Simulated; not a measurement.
# Pt: a relaxation

Aim: for Pt, relax the bulk.

Computed with an electronic-structure code (DFT PBE, scalar-relativistic, plane waves, PAW, unless a step's input says otherwise).

1 further run of the same task is left out (set aside as unsound or not needed).

### Step 1. The starting structure

Symmetry: Fm-3m, No. 225, cubic system. Conventional cell: a = 3.922 Å, b = 3.922 Å, c = 3.922 Å, α = 90.00°, β = 90.00°, γ = 90.00°. Pt (site symmetry m-3m) is surrounded by 12 Pt at 2.77 Å.

Structure file:

```
Pt
1.0
     0.00000    1.96090    1.96090
     1.96090    0.00000    1.96090
     1.96090    1.96090    0.00000
Pt
1
Direct
  0.00000 0.00000 0.00000
```

The structure comes from the Crystallography Open Database.

(A quick probe on a coarse mesh, which set the mesh and smearing, is not shown.)

### Step 3. Rough relaxation on the coarse mesh

File input.yaml:

```yaml
crystal:
  lattice:
    - [0.0, 1.9609, 1.9609]
    - [1.9609, 0.0, 1.9609]
    - [1.9609, 1.9609, 0.0]
  atoms:
    - { symbol: Pt, position: [0.0, 0.0, 0.0] }
basis:
  ecutwfc: 420
kpoints:
  mp_grid: { grid: [8, 8, 8] }
hamiltonian:
  xc: pbe
scf:
  occupations: { method: gaussian, width: 0.1 }
output:
  forces: true
  stress: true
  eigenvalues: true
relax:
  adjacent_minimum: "off"
  f_tol: 0.05
  max_steps: 80
  cell: { stress_tol: 0.5 }
```

Run with:

```
$ dft run input.yaml --threads 4 --pin off --max-ram 10240MiB --backend cpu --events-out ev --progress --plain --runs-dir out
```

The session goes on with these runs: relaxing cell and atoms.

Before running it: what results should come out? Wanted: bulk: relaxed cell; bulk: volume.

**Answer**, as computed:

| quantity | value |
| --- | --- |
| bulk: relaxed cell (conventional) | a = 3.970 Å, b = 3.970 Å, c = 3.970 Å, α = 90.00°, β = 90.00°, γ = 90.00° |
| bulk: space group (0.01 Å) | Fm-3m (No. 225) |
| bulk: volume | 15.64 Å³/atom |

What this shows: The bulk's relaxed volume is 3.7 % larger than at the start. PBE usually gives cells somewhat too large. Against the measured lattice constant a of Pt, 3.9239 Å (300 K; a printed reference work, textbook), the calculated 3.970 Å is off by +1.2 %. That is the cell relaxed with PBE, without thermal expansion or zero-point motion. The runs treat Pt without spin-orbit coupling.

**Sources of the measured values.**

A printed reference work, textbook reports, for a bulk crystal of Pt at 300 K: lattice constant a 3.9239 Å.

Run time: one of the runs behind this, the PBE relaxation (16 atoms in its input), took 67 s of wall time on 4 threads of Arm Neoverse V2, with a peak memory of 2.4 GiB. The host was shared with other jobs. The program was a development build.
